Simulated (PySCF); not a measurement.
# SiH4 (SMILES [H][Si]([H])([H])[H]): levels of theory compared

Wanted: a comparison of 6 runs (B2PLYP/SBKJC, PBE/SBKJC, PBE0/SBKJC, r2SCAN/SBKJC, UMP2/SBKJC, NEVPT2(2,2)/SBKJC) of SiH4. The job is set up through a Python script.

Program for the calculation: PySCF 2.14.0.

1 further run of the same task is left out (set aside as unsound or not needed).

**Experimental background.**

All values here are for the gas-phase molecule and come from reference works, so they suit general comparison rather than fine tests. The Si–H bond length is given as 1.480 ± 0.005 Å [3], with 1.479 Å [1] and 1.481 Å [2] beside it.

The vibrational fundamentals include the symmetric stretch ν₁ (a₁) at 2187.0 cm⁻¹, the antisymmetric stretch ν₃ (t₂) at 2190.6 cm⁻¹ and the bend ν₄ (t₂) at 914.2 cm⁻¹ [7]. Anharmonicity puts the observed stretches roughly 80 cm⁻¹ below harmonic frequencies, far more than the gap between the two.

The standard enthalpy of formation of the gas is 34.3 kJ/mol [4]; another compilation gives 8.2 kcal/mol at 298.15 K [6], which is the same value within rounding. Relative to a static reaction energy from solid silicon and H₂, zero-point motion raises the enthalpy by about 20 kJ/mol, and thermal terms at room temperature lower it by about 10 kJ/mol.

The first ionisation energy is 11.00 ± 0.02 eV [10]. This corresponds to the adiabatic threshold; vertical ionisation lies more than 1 eV higher, because the cation distorts strongly from the tetrahedral shape.

For the Si 2p core level, Rydberg series limits in soft X-ray absorption lie at 107.2 eV (2p₃/₂) and 107.8 eV (2p₁/₂) [9]. The difference of 0.6 eV is the spin-orbit splitting. Photoelectron spectroscopy gives a Si 2p binding energy of 107.1 eV [12], slightly below both limits.

Gas-kinetic measurements give Arrhenius activation energies for hydrogen abstraction. For attack by CF₃ they are 4.9 kcal/mol with SiH₄ and 6.0 kcal/mol with SiD₄; for CH₃ they are 6.9 and 8.2 kcal/mol [8]. Deuteration thus raises the activation energy by 1.1 and 1.3 kcal/mol, in the direction expected from the lower zero-point energy of the Si–D bond. These are fitted rate parameters, not classical barrier heights.

The remaining values are less secure. The bend ν₂ (e) is listed at 974.6 cm⁻¹ [7], a little above the usual value of about 970 cm⁻¹. Stretching frequencies of 2180 cm⁻¹ (symmetric) and 2183 cm⁻¹ (antisymmetric) [1] are old and several cm⁻¹ too low. A formation enthalpy of 30.54 kJ/mol [5] is likewise an older figure, below the now usual 34 kJ/mol. The average dipole polarizability of 5.44 × 10⁻²⁴ cm³ [11] is unusually high, the usual value being about 4.8 × 10⁻²⁴ cm³.

Sources

[1] a printed reference work, on XH stretching frequencies of simple hydrides
[2] a printed reference work, on equilibrium geometries of small hydride molecules
[3] a printed reference work, on bond lengths and angles of inorganic molecules
[4] a printed reference work, on standard thermodynamic data of inorganic substances
[5] a printed reference work, on standard thermochemical data of inorganic and organic substances
[6] a printed reference work, on standard thermochemical properties of inorganic compounds
[7] a printed reference work, on vibrational frequencies of small polyatomic molecules
[8] a printed reference work, on gas-phase hydrogen abstraction by radicals from silanes
[9] a printed reference work, on synchrotron absorption and photoionization spectroscopy of molecules
[10] a printed reference work, on ionisation energies of gas-phase atoms and small molecules
[11] a printed reference work, on average electric dipole polarizabilities of molecules
[12] a printed reference work, on core-level binding energies from photoelectron spectroscopy

The runs below aren't set against these values.

**1. The structure to begin with**

SiH4 has 5 atoms, charge 0, and is taken as a singlet. As SMILES, `[H][Si]([H])([H])[H]`. The Si1–H3 distance was set to 1.753 Å, away from the relaxed value.

Bond lengths: Si1–H2 1.461 Å, Si1–H4 1.461 Å, Si1–H5 1.461 Å. Angles: H2–Si1–H4 109.5°, H2–Si1–H5 109.5°, H4–Si1–H5 109.5°. A long bond or contact: Si1–H3 1.753 Å.

**2. The energy at B2PLYP/SBKJC (core potential) (run 1)**

The input, input.py:

```python
from pyscf import gto, dft, mp

mol = gto.M(
    atom='''
Si  -0.274655  -0.002300   0.099673
H   -0.263415  -0.021690   1.560463
H    1.373450   0.011260  -0.497760
H   -0.971295   1.194440  -0.366137
H   -0.962945  -1.190750  -0.397907
''',
    ecp={'Si': 'sbkjc'},
    max_memory=1860,
    verbose=4,
    basis='sbkjc',
    charge=0,
    spin=0,
)

ks = dft.RKS(mol)
ks.xc = '0.53*HF + 0.47*B88, 0.73*LYP'
ks.conv_tol = 1e-10
ks.grids.level = 5
ks.kernel()
if not ks.converged:
    ks = ks.newton().run(ks.mo_coeff, ks.mo_occ)

pt = mp.MP2(ks).run()
etot = ks.e_tot + 0.27 * pt.e_corr
print('PT2 part  %.8f' % (0.27 * pt.e_corr))
print('E(%s) = %.9f' % ('B2PLYP', etot))
```

Run with:

```bash
$ OMP_NUM_THREADS=1 python input.py
```

Log:

```text
PySCF version 2.14.0

[INPUT] num. atoms = 5
[INPUT] num. electrons = 8
[INPUT] charge = 0
[INPUT] spin (= nelec alpha-beta = 2S) = 0
[INPUT] symmetry False subgroup None
[INPUT] Mole.unit = angstrom
[INPUT] Symbol           X                Y                Z      unit          X                Y                Z       unit  Magmom
[INPUT]  1 Si    -0.274655000000  -0.002300000000   0.099673000000 AA   -0.519022728742  -0.004346370086   0.188354672014 Bohr   0.0
[INPUT]  2 H     -0.263415000000  -0.021690000000   1.560463000000 AA   -0.497782207102  -0.040988159642   2.948847697517 Bohr   0.0
[INPUT]  3 H      1.373450000000   0.011260000000  -0.497760000000 AA    2.595444345784   0.021278316163  -0.940630075764 Bohr   0.0
[INPUT]  4 H     -0.971295000000   1.194440000000  -0.366137000000 AA   -1.835481536159   2.257164472225  -0.691898654070 Bohr   0.0
[INPUT]  5 H     -0.962945000000  -1.190750000000  -0.397907000000 AA   -1.819702323019  -2.250191382826  -0.751935253047 Bohr   0.0

nuclear repulsion = 6.82331797355656
number of shells = 12
number of NR pGTOs = 28
number of NR cGTOs = 16
basis = sbkjc
ecp = {'Si': 'sbkjc'}

******** <class 'pyscf.dft.rks.RKS'> ********
method = RKS
initial guess = minao
damping factor = 0
level_shift factor = 0
DIIS = <class 'pyscf.scf.diis.CDIIS'>
diis_start_cycle = 1
diis_space = 8
diis_damp = 0
SCF conv_tol = 1e-10
SCF conv_tol_grad = None
SCF max_cycles = 50
direct_scf = True
direct_scf_tol = 1e-13
XC library pyscf.dft.libxc version 7.0.0
    S. Lehtola, C. Steigemann, M. J.T. Oliveira, and M. A.L. Marques.,  SoftwareX 7, 1–5 (2018)
XC functionals = 0.53*HF + 0.47*B88, 0.73*LYP
    A. D. Becke.,  Phys. Rev. A 38, 3098 (1988)
    C. Lee, W. Yang, and R. G. Parr.,  Phys. Rev. B 37, 785 (1988)
    B. Miehlich, A. Savin, H. Stoll, and H. Preuss.,  Chem. Phys. Lett. 157, 200 (1989)
radial grids:
    Treutler-Ahlrichs [JCP 102, 346 (1995); DOI:10.1063/1.469408] (M4) radial grids

becke partition: Becke, JCP 88, 2547 (1988); DOI:10.1063/1.454033
pruning grids: <function nwchem_prune>
grids dens level: 5
symmetrized grids: False
atomic radii adjust function: <function treutler_atomic_radii_adjust>
small_rho_cutoff = 0
Set gradient conv threshold to 1e-05
Initial guess from minao.
tot grids = 137712
init E= -5.34250047045001
  HOMO = -0.291760555447335  LUMO = 0.0864437252577879  gap/eV = 10.29146
cycle= 1 E= -6.09642040672297  delta_E= -0.754  |g|= 0.137  |ddm|=  1.9
  HOMO = -0.386455479596012  LUMO = 0.0698978383954836  gap/eV = 12.41801
cycle= 2 E= -6.10719600602114  delta_E= -0.0108  |g|= 0.0428  |ddm|= 0.334
  HOMO = -0.375569405862402  LUMO = 0.0817264882501116  gap/eV = 12.44366
cycle= 3 E= -6.10811581096133  delta_E= -0.00092  |g|= 0.00298  |ddm|= 0.0717
  HOMO = -0.373868712882301  LUMO = 0.0829988871946998  gap/eV = 12.43200
cycle= 4 E= -6.10812148658572  delta_E= -5.68e-06  |g|= 0.000299  |ddm|= 0.00733
  HOMO = -0.374217470030063  LUMO = 0.0828541865153509  gap/eV = 12.43755
cycle= 5 E= -6.10812154255972  delta_E= -5.6e-08  |g|= 3.1e-05  |ddm|= 0.000668
  HOMO = -0.374206552023672  LUMO = 0.0828512213368027  gap/eV = 12.43718
cycle= 6 E= -6.10812154307888  delta_E= -5.19e-10  |g|= 1.6e-06  |ddm|= 5.96e-05
  HOMO = -0.374206094672324  LUMO = 0.08285175858463  gap/eV = 12.43718
cycle= 7 E= -6.10812154308105  delta_E= -2.18e-12  |g|= 1.56e-07  |ddm|= 5.19e-06
  HOMO = -0.374206114147031  LUMO = 0.0828517459217981  gap/eV = 12.43718
Extra cycle  E= -6.10812154308107  delta_E= -1.24e-14  |g|= 2.72e-08  |ddm|= 5.04e-07
converged SCF energy = -6.10812154308107

******** <class 'pyscf.mp.mp2.RMP2'> ********
nocc = 4, nmo = 16
E(RMP2) = -6.18161454480871  E_corr = -0.0734930017276404
E(SCS-RMP2) = -6.19288940082361  E_corr = -0.0847678577425478
E_corr(same-spin) = -0.00395047422763917
E_corr(oppo-spin) = -0.0695425275000012
PT2 part  -0.01984311
E(B2PLYP) = -6.127964654
```

It took 1.4 s on 1 thread of Intel Xeon 6975P-C (Granite Rapids), shared host; peak memory 0.17 GiB.

**3. A single-point energy at PBE/SBKJC (core potential) (run 2)**

The input, job.py:

```python
from pyscf import gto, dft

mol = gto.M(
    atom='''
Si      -0.274655      -0.002300       0.099673
H       -0.263415      -0.021690       1.560463
H        1.373450       0.011260      -0.497760
H       -0.971295       1.194440      -0.366137
H       -0.962945      -1.190750      -0.397907
''',
    max_memory=1860,
    ecp={'Si': 'sbkjc'},
    basis='sbkjc',
    verbose=3,
)

mf = dft.RKS(mol)
mf.xc = 'pbe'
mf.conv_tol = 1e-10
mf.grids.level = 5
mf.kernel()
if not mf.converged:
    mf = mf.newton().run(mf.mo_coeff, mf.mo_occ)

e_final = mf.e_tot
print(f'total energy: {e_final:.8f} hartree')
```

Run with:

```bash
$ OMP_NUM_THREADS=1 python job.py
```

Log:

```text
converged SCF energy = -6.18340506561913
total energy: -6.18340507 hartree
```

It took 1.4 s on 1 thread of Intel Xeon 6975P-C (Granite Rapids), shared host; peak memory 0.17 GiB.

Runs 3 to 5 aren't shown in full; the table further down has their settings and results.

**4. A single-point energy at NEVPT2(2,2)/SBKJC (core potential) (run 6)**

The input, calc.py:

```python
import numpy
from pyscf import gto, scf, mp, mcscf, mrpt

mol = gto.Mole()
mol.atom = '''
Si    -0.274655    -0.002300     0.099673
H     -0.263415    -0.021690     1.560463
H      1.373450     0.011260    -0.497760
H     -0.971295     1.194440    -0.366137
H     -0.962945    -1.190750    -0.397907
'''
mol.ecp = {'Si': 'sbkjc'}
mol.verbose = 3
mol.max_memory = 1860
mol.spin = 0
mol.basis = 'sbkjc'
mol.build()

mf = mol.RHF()
mf.conv_tol = 1e-10
mf.kernel()
if not mf.converged:
    mf = mf.newton().run(mf.mo_coeff, mf.mo_occ)

pt = mp.MP2(scf.addons.convert_to_uhf(mf)).run()
noons, natorbs = mcscf.addons.make_natural_orbitals(pt)
print('natural occupations', numpy.round(noons[:40], 4))
cas = mcscf.CASSCF(mf, 2, 2)
cas.fix_spin_(ss=0.0)
cas.natorb = True
cas.kernel(natorbs)
e_pt2 = mrpt.NEVPT(cas).kernel()
etot = cas.e_tot + e_pt2
print('Final energy', etot)
```

Run with:

```bash
$ OMP_NUM_THREADS=1 python calc.py
```

Log:

```text
converged SCF energy = -5.97943367993444
E(UMP2) = -6.03744859353743  E_corr = -0.0580149136029908
E(SCS-UMP2) = -6.04641314728033  E_corr = -0.0669794673458936
natural occupations [1.9914e+00 1.9850e+00 1.9850e+00 1.9798e+00 1.7300e-02 1.0700e-02
 1.0200e-02 1.0200e-02 2.6000e-03 2.6000e-03 2.4000e-03 9.0000e-04
 6.0000e-04 6.0000e-04 6.0000e-04 1.0000e-04]
CASSCF energy = -5.99880099668894
CASCI E = -5.99880099668894  E(CI) = -1.41609135400642  S^2 = 0.0000000
Sr    (-1)',   E = -0.00000000000186
Si    (+1)',   E = -0.00000000000001
Sijrs (0)  ,   E = -0.03589893405924
Sijr  (+1) ,   E = -0.00175602644621
Srsi  (-1) ,   E = -0.00390229533330
Srs   (-2) ,   E = -0.00121655180730
Sij   (+2) ,   E = -0.00028814023999
Sir   (0)' ,   E = -0.00185663900549
Nevpt2 Energy = -0.044918586893392
Final energy -6.043719583582337
```

Wall time 0.6 s (1 thread of Intel Xeon 6975P-C (Granite Rapids), shared host); peak memory 0.12 GiB.

**5. The series**

```
run                               level  frozen core orbitals  integration grid  energy (Eh)  dipole moment (D) of the reference  HOMO energy (eV)  LUMO energy (eV)  wall time
  1       B2PLYP/SBKJC (core potential)                     0                 5    -6.127965                                0.51            -10.18              2.25      1.4 s
  2          PBE/SBKJC (core potential)                     –                 5    -6.183405                                0.45             -7.92              0.24      1.4 s
  3         PBE0/SBKJC (core potential)                     –                 5    -6.186133                                0.47             -9.14              1.11      1.4 s
  4       r2SCAN/SBKJC (core potential)                     –                 5    -6.190101                                0.48             -8.23              0.66      1.9 s
  5         UMP2/SBKJC (core potential)                     0                 –    -6.037449                                0.57            -11.96              4.08     0.54 s
  6  NEVPT2(2,2)/SBKJC (core potential)                     –                 –    -6.043720                                0.57            -11.96              4.08      0.6 s
```

**6. Results**

| quantity | value |
| --- | --- |
| run 6: total energy | -6.04372 Eh |
| run 6: dipole moment (Hartree–Fock density) | 0.57 D |
| run 6: HOMO energy (Hartree–Fock orbitals) | -11.96 eV |
| run 6: LUMO energy (Hartree–Fock orbitals) | 4.08 eV |
| run 6: HOMO–LUMO gap (Hartree–Fock orbitals) | 16.04 eV |

What this shows: Over runs 1, 2, 3, 4 the dipole moment (its size) runs from 0.45 D (PBE/SBKJC) to 0.51 D (B2PLYP/SBKJC). A double hybrid's value is that of its SCF part. Over runs 1, 2, 3, 4 the HOMO–LUMO gap runs from 8.15 eV (PBE/SBKJC) to 12.44 eV (B2PLYP/SBKJC). Totals of different functionals can't be ranked against each other. All runs together took 7.3 s, the longest 1.9 s.
